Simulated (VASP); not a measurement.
# KI (Fm-3m) in VASP: a series of runs

One crystal, KI, is run at these levels: BLYP; tasks: single point, relaxation of cell and atoms.

All numbers are computed with VASP 6.6.1; they aren't measurements. Logs are shortened: lines on timing, memory, paths and dates and some standing lists are left out, and cuts for length are marked.

**Measured values to compare with.**

From a printed reference work, monograph, for a bulk crystal of KI: band gap 6.32 eV.

How close the calculation comes is told below.

### Step 1. The structure

It takes space group Fm-3m (No. 225, cubic). Conventional cell: a = 7.328 Å, b = 7.328 Å, c = 7.328 Å, α = 90.00°, β = 90.00°, γ = 90.00°. K (site symmetry m-3m) has 6 I at 3.66 Å as nearest neighbours. I (site symmetry m-3m) is surrounded by 6 K at 3.66 Å.

### Step 2. Single point, BLYP

INCAR reads:

```
AGGAC    = 1.0          
AGGAX    = 1.0          
ALDAC    = 0.0          
ALDAX    = 1.0          
ALGO     = Normal         # electronic algorithm
EDIFF    = 1E-6           # SCF threshold, eV
ENCUT    = 520            # plane-wave cutoff, eV
GGA      = B5             # functional
ISIF     = 2              # what is computed and relaxed
ISMEAR   = 0              # smearing method
LASPH    = True           # aspherical terms in the spheres
LCHARG   = True           # write CHGCAR
LELF     = True           # ELF
LREAL    = False          # projectors in reciprocal space
LVHAR    = True         
LWAVE    = False          # write WAVECAR
NBANDS   = 15             # bands
NELM     = 80             # most SCF steps
PREC     = Accurate       # precision mode
SIGMA    = 0.02           # smearing width, eV
```

KPOINTS reads:

```
k-points
0
Gamma
  6 6 6
```

POSCAR reads:

```
KI
1.0
    0.0000000000      3.6639128347      3.6639128347
    3.6639128347      0.0000000000      3.6639128347
    3.6639128347      3.6639128347      0.0000000000
K I
1 1
Direct
    0.0000000000      0.0000000000      0.0000000000
    0.5000000000      0.5000000000      0.5000000000
```

Potentials or basis: VASP PAW PBE potentials, release 64 (K_sv, I).

Run with:

```
$ cat potpaw_PBE.64/K_sv/POTCAR potpaw_PBE.64/I/POTCAR > POTCAR
$ mpirun -np 1 vasp_std > vasp.out
```

OUTCAR:

```text
EDIFF = 1E-6
   ENCUT = 520
   GGA = B5
   ISIF = 2
   ISMEAR = 0
   LASPH = True
   LREAL = False
   NELM = 80
   PREC = Accurate

 ion  position               nearest neighbor table
   1  0.000  0.000  0.000-   2 3.66   2 3.66   2 3.66   2 3.66   2 3.66   2 3.66
   2  0.500  0.500  0.500-   1 3.66   1 3.66   1 3.66   1 3.66   1 3.66   1 3.66

  LATTYP: Found a face centered cubic cell.
 ALAT       =     7.3278256694

  Lattice vectors:

 A1 = (   0.0000000000,   3.6639128347,   3.6639128347)
 A2 = (   3.6639128347,   0.0000000000,   3.6639128347)
 A3 = (   3.6639128347,   3.6639128347,   0.0000000000)

Analysis of symmetry for initial positions (statically):
=====================================================================
 Subroutine PRICEL returns:
 Original cell was already a primitive cell.

 Routine SETGRP: Setting up the symmetry group for a
 face centered cubic supercell.

 Subroutine GETGRP returns: Found 48 space group operations
 (whereof 48 operations were pure point group operations)
 out of a pool of 48 trial point group operations.

The static configuration has the point symmetry O_h .

Analysis of symmetry for dynamics (positions and initial velocities):
=====================================================================
 Subroutine PRICEL returns:
 Original cell was already a primitive cell.

 Routine SETGRP: Setting up the symmetry group for a
 face centered cubic supercell.

 Subroutine GETGRP returns: Found 48 space group operations
 (whereof 48 operations were pure point group operations)
 out of a pool of 48 trial point group operations.

The dynamic configuration has the point symmetry O_h .

 Subroutine INISYM returns: Found 48 space group operations
 (whereof 48 operations are pure point group operations),
 and found     1 'primitive' translations

----------------------------------------------------------------------------------------

                                     Primitive cell

  volume of cell :      98.3706

  direct lattice vectors                    reciprocal lattice vectors
     0.000000000  3.663912835  3.663912835    -0.136466129  0.136466129  0.136466129
     3.663912835  0.000000000  3.663912835     0.136466129 -0.136466129  0.136466129
     3.663912835  3.663912835  0.000000000     0.136466129  0.136466129 -0.136466129

  length of vectors
     5.181555222  5.181555222  5.181555222     0.236366268  0.236366268  0.236366268

  position of ions in fractional coordinates (direct lattice)
     0.000000000  0.000000000  0.000000000
     0.500000000  0.500000000  0.500000000

  ion indices of the primitive-cell ions
   primitive index   ion index
                 1           1
[... 79 lines left out ...]
   ISMEAR =     0;   SIGMA  =   0.02  broadening in eV -4-tet -1-fermi 0-gaus
   EFERMI_NEDOS =   21; number of points for ismear=-14 and -15
   IALGO  =     38    algorithm
   IMIX   =      4    mixing-type and parameters
     AMIX     =   0.40;   BMIX     =  1.00
     AMIX_MAG =   1.60;   BMIX_MAG =  1.00
  volume/ion in A,a.u.               =      49.19       331.92
  Fermi-wavevector in a.u.,A,eV,Ry     =   0.893634  1.688723 10.865364  0.798582
  Thomas-Fermi vector in A             =   2.015736
   LORBIT       =      0    0 simple, 1 ext, 2 COOP (PROOUT), +10 PAW based schemes
   GGA     = B5    functional components
   LHFCALC =     F    Hartree Fock is set to
   AEXX    =    0.0000 exact exchange contribution
   IVDW    =     0    specifies the selected vdW correction
   LEPSILON=     F    determine dielectric tensor
   LRPA    =     F    only Hartree local field effects (RPA)
 non-spin polarized calculation
 Gauss-broadening in eV      SIGMA  =   0.02
  energy-cutoff  :      520.00
  volume of cell :       98.37
 maximum number of plane-waves:      2685
 NGX is ok and might be reduce to    40
   NGX = 19   NGY = 19   NGZ = 19

 number of electron      16.0000000 magnetization

 Free energy of the ion-electron system (eV)
  ---------------------------------------------------
  ext. energy  EPLUGINS =         0.00000000
  ---------------------------------------------------
  free energy    TOTEN  =        -5.10938240 eV

  energy without entropy =       -5.10938240  energy(sigma->0) =       -5.10938240

 E-fermi :  -0.4248     XC(G=0):  -6.4293

 val. band max:       -0.6147242692   @ k =   0.0000   0.0000   0.0000
 cond. band min:       3.1275218958   @ k =   0.0000   0.0000   0.0000
 fundamental gap:      3.7422461650
 Fermi energy:        -0.4247679018

 k-point     1 :       0.0000    0.0000    0.0000
  band No.  band energies     occupation
      1     -29.3653      2.00000
      2     -12.9172      2.00000
      3     -12.9172      2.00000
      4     -12.9172      2.00000
      5     -10.9752      2.00000
      6      -0.6147      2.00000
      7      -0.6147      2.00000
      8      -0.6147      2.00000
      9       3.1275      0.00000
     10       5.8483      0.00000
     11       5.8483      0.00000
     12       5.8483      0.00000
     13       6.4569      0.00000
     14       6.4569      0.00000
[... 257 lines left out ...]
      2     -12.9401      2.00000
      3     -12.9383      2.00000
      4     -12.9322      2.00000
      5     -10.8518      2.00000
      6      -1.3338      2.00000
      7      -1.0776      2.00000
      8      -1.0578      2.00000
      9       5.1275      0.00000
     10       5.4025      0.00000
     11       6.6271      0.00000
     12       7.2335      0.00000
     13       7.6010      0.00000
     14       8.5623      0.00000
     15       8.9446      0.00000

------------------------ aborting loop because EDIFF is reached ----------------------------------------

  FORCE on cell =-STRESS in cart. coord.  units (eV):
  Direction    XX          YY          ZZ          XY          YZ          ZX
  --------------------------------------------------------------------------------------
  -------------------------------------------------------------------------------------
  Total        0.0308783      0.0308783      0.0308783      0.0000000      0.0000000     -0.0000000
  in kB        0.5029203      0.5029203      0.5029203      0.0000000      0.0000000     -0.0000000
  external PRESSURE =       0.5029203 kB  Pullay stress =       0.0000000 kB

 VOLUME and BASIS-vectors are now :
 -----------------------------------------------------------------------------
  energy-cutoff  :      520.00
  volume of cell :       98.37
      direct lattice vectors                 reciprocal lattice vectors
     0.000000000  3.663912835  3.663912835    -0.136466129  0.136466129  0.136466129
     3.663912835  0.000000000  3.663912835     0.136466129 -0.136466129  0.136466129
     3.663912835  3.663912835  0.000000000     0.136466129  0.136466129 -0.136466129

 POSITION                                       TOTAL-FORCE (eV/Angst)
 -----------------------------------------------------------------------------------
      0.00000      0.00000      0.00000        -0.000000      0.000000      0.000000
      3.66391      3.66391      3.66391         0.000000     -0.000000      0.000000
 -----------------------------------------------------------------------------------
    total drift:                                0.000000     -0.000000     -0.000000

  FREE ENERGIE OF THE ION-ELECTRON SYSTEM (eV)
  ---------------------------------------------------
  free  energy   TOTEN  =        -5.1093824013 eV

  energy  without entropy=       -5.1093824013  energy(sigma->0) =       -5.10938240
```

Wall time 49 s (1 thread of Intel Xeon Platinum 8259CL at 2.50GHz (Skylake/Cascade Lake), shared host); peak memory 0.24 GiB.

What came out:

* Free energy: -5.1094 eV
* Pressure: 0.1 GPa
* Band gap on the k mesh: 3.74 eV, direct

Caveat: the PAW data sets were made with another functional, which shifts forces and pressure a little; spin-orbit coupling is left out, which moves the levels of the heavy elements.

### Step 3. Relaxation of cell and atoms, BLYP

This run uses another cell than the first one, of 44.09 Å³/atom, 0.896 times its volume.

INCAR reads:

```
SYSTEM = KI
PREC = Accurate
ENCUT = 600
EDIFF = 1E-6
ISMEAR = 0
SIGMA = 0.02
LREAL = .False.
LASPH = .True.
NELM = 100
ALGO = Normal
ISIF = 3
LWAVE = .False.
LCHARG = .False.
GGA = B5
ALDAX = 1.0
AGGAX = 1.0
AGGAC = 1.0
ALDAC = 0.0
IBRION = 2
NSW = 80
EDIFFG = -0.005
```

KPOINTS reads:

```
Automatic mesh
0
Gamma
  6 6 6
  0 0 0
```

POSCAR reads:

```
KI
1.0
    0.0000000000      3.5327750000      3.5327750000
    3.5327750000      0.0000000000      3.5327750000
    3.5327750000      3.5327750000      0.0000000000
K I
1 1
Direct
    0.0000000000      0.0000000000      0.0000000000
    0.5000000000      0.5000000000      0.5000000000
```

Potentials or basis: VASP PAW PBE potentials, release 64 (K_sv, I).

Run with:

```
$ cat potpaw_PBE.64/K_sv/POTCAR potpaw_PBE.64/I/POTCAR > POTCAR
$ mpirun -np 1 vasp_std > vasp.out
```

Wall time 3.8 min (1 thread of Intel Xeon Platinum 8259CL at 2.50GHz (Skylake/Cascade Lake), shared host); peak memory 0.25 GiB.

The run converged. Its results:

```yaml
Free_energy: -5.1090 eV
Relaxed_volume: 49.43 Å³/atom
Relaxed_cell: a = 5.190 Å, b = 5.190 Å, c = 5.190 Å, α = 60.00°, β = 60.00°, γ = 60.00°
Space_group_after_relaxing_to_0.05_Å: Fm-3m (No. 225)
Energy_gained_by_relaxing: 20.9 meV/atom
Ionic_steps: 5
Pressure_after_relaxing: 0.0 GPa
Band_gap_on_the_k_mesh: 3.73 eV, direct
```

Step by step:
| step | energy change (eV) | largest force (eV/Å) | pressure (GPa) | volume (Å³) |
| --- | --- | --- | --- | --- |
| 1 | 0.0000 | 0.0000 | 1.40 | 88.18 |
| 2 | -0.0310 | 0.0000 | 0.63 | 93.18 |
| 3 | -0.0404 | 0.0000 | -0.19 | 101.09 |
| 4 | -0.0417 | 0.0000 | -0.02 | 99.08 |
| 5 | -0.0417 | 0.0000 | 0.00 | 98.86 |

Final structure:
```cif
data_structure
_symmetry_space_group_name_H-M 'P 1'
_symmetry_Int_Tables_number 1
_cell_length_a 5.1901
_cell_length_b 5.1901
_cell_length_c 5.1901
_cell_angle_alpha 60.000
_cell_angle_beta 60.000
_cell_angle_gamma 60.000
_cell_volume 98.86
loop_
_atom_site_label
_atom_site_type_symbol
_atom_site_fract_x
_atom_site_fract_y
_atom_site_fract_z
_atom_site_occupancy
K1 K 0.00000 0.00000 0.00000 1
I1 I 0.50000 0.50000 0.50000 1
```

Levels at points of the mesh, in eV from the valence-band top:
```
           k point  band 4  band 5  band 6  band 7  band 8  band 9  band 10  band 11  band 12
(0.00, 0.00, 0.00)  -12.31  -10.35    0.00    0.00    0.00    3.73     6.46     6.46     6.46
(0.50, 0.00, 0.00)  -12.31  -10.20   -1.08   -0.26   -0.26    5.47     7.35     7.90     7.90
(0.50, 0.50, 0.00)  -12.32  -10.25   -0.82   -0.30   -0.30    5.12     5.43     7.83     8.20
```

Caveat: the PAW data sets were made with another functional, which shifts forces and pressure a little; spin-orbit coupling is left out, which moves the levels of the heavy elements.

### Step 4. Against experiment

Step 2. Measured gap of KI: 6.32 eV (a printed reference work, monograph). This calculation gives 3.74 eV (-2.58 eV). Spin-orbit coupling on I is left out. The value is that of BLYP, without temperature or zero-point motion. Semilocal functionals fall short of measured gaps as a rule.
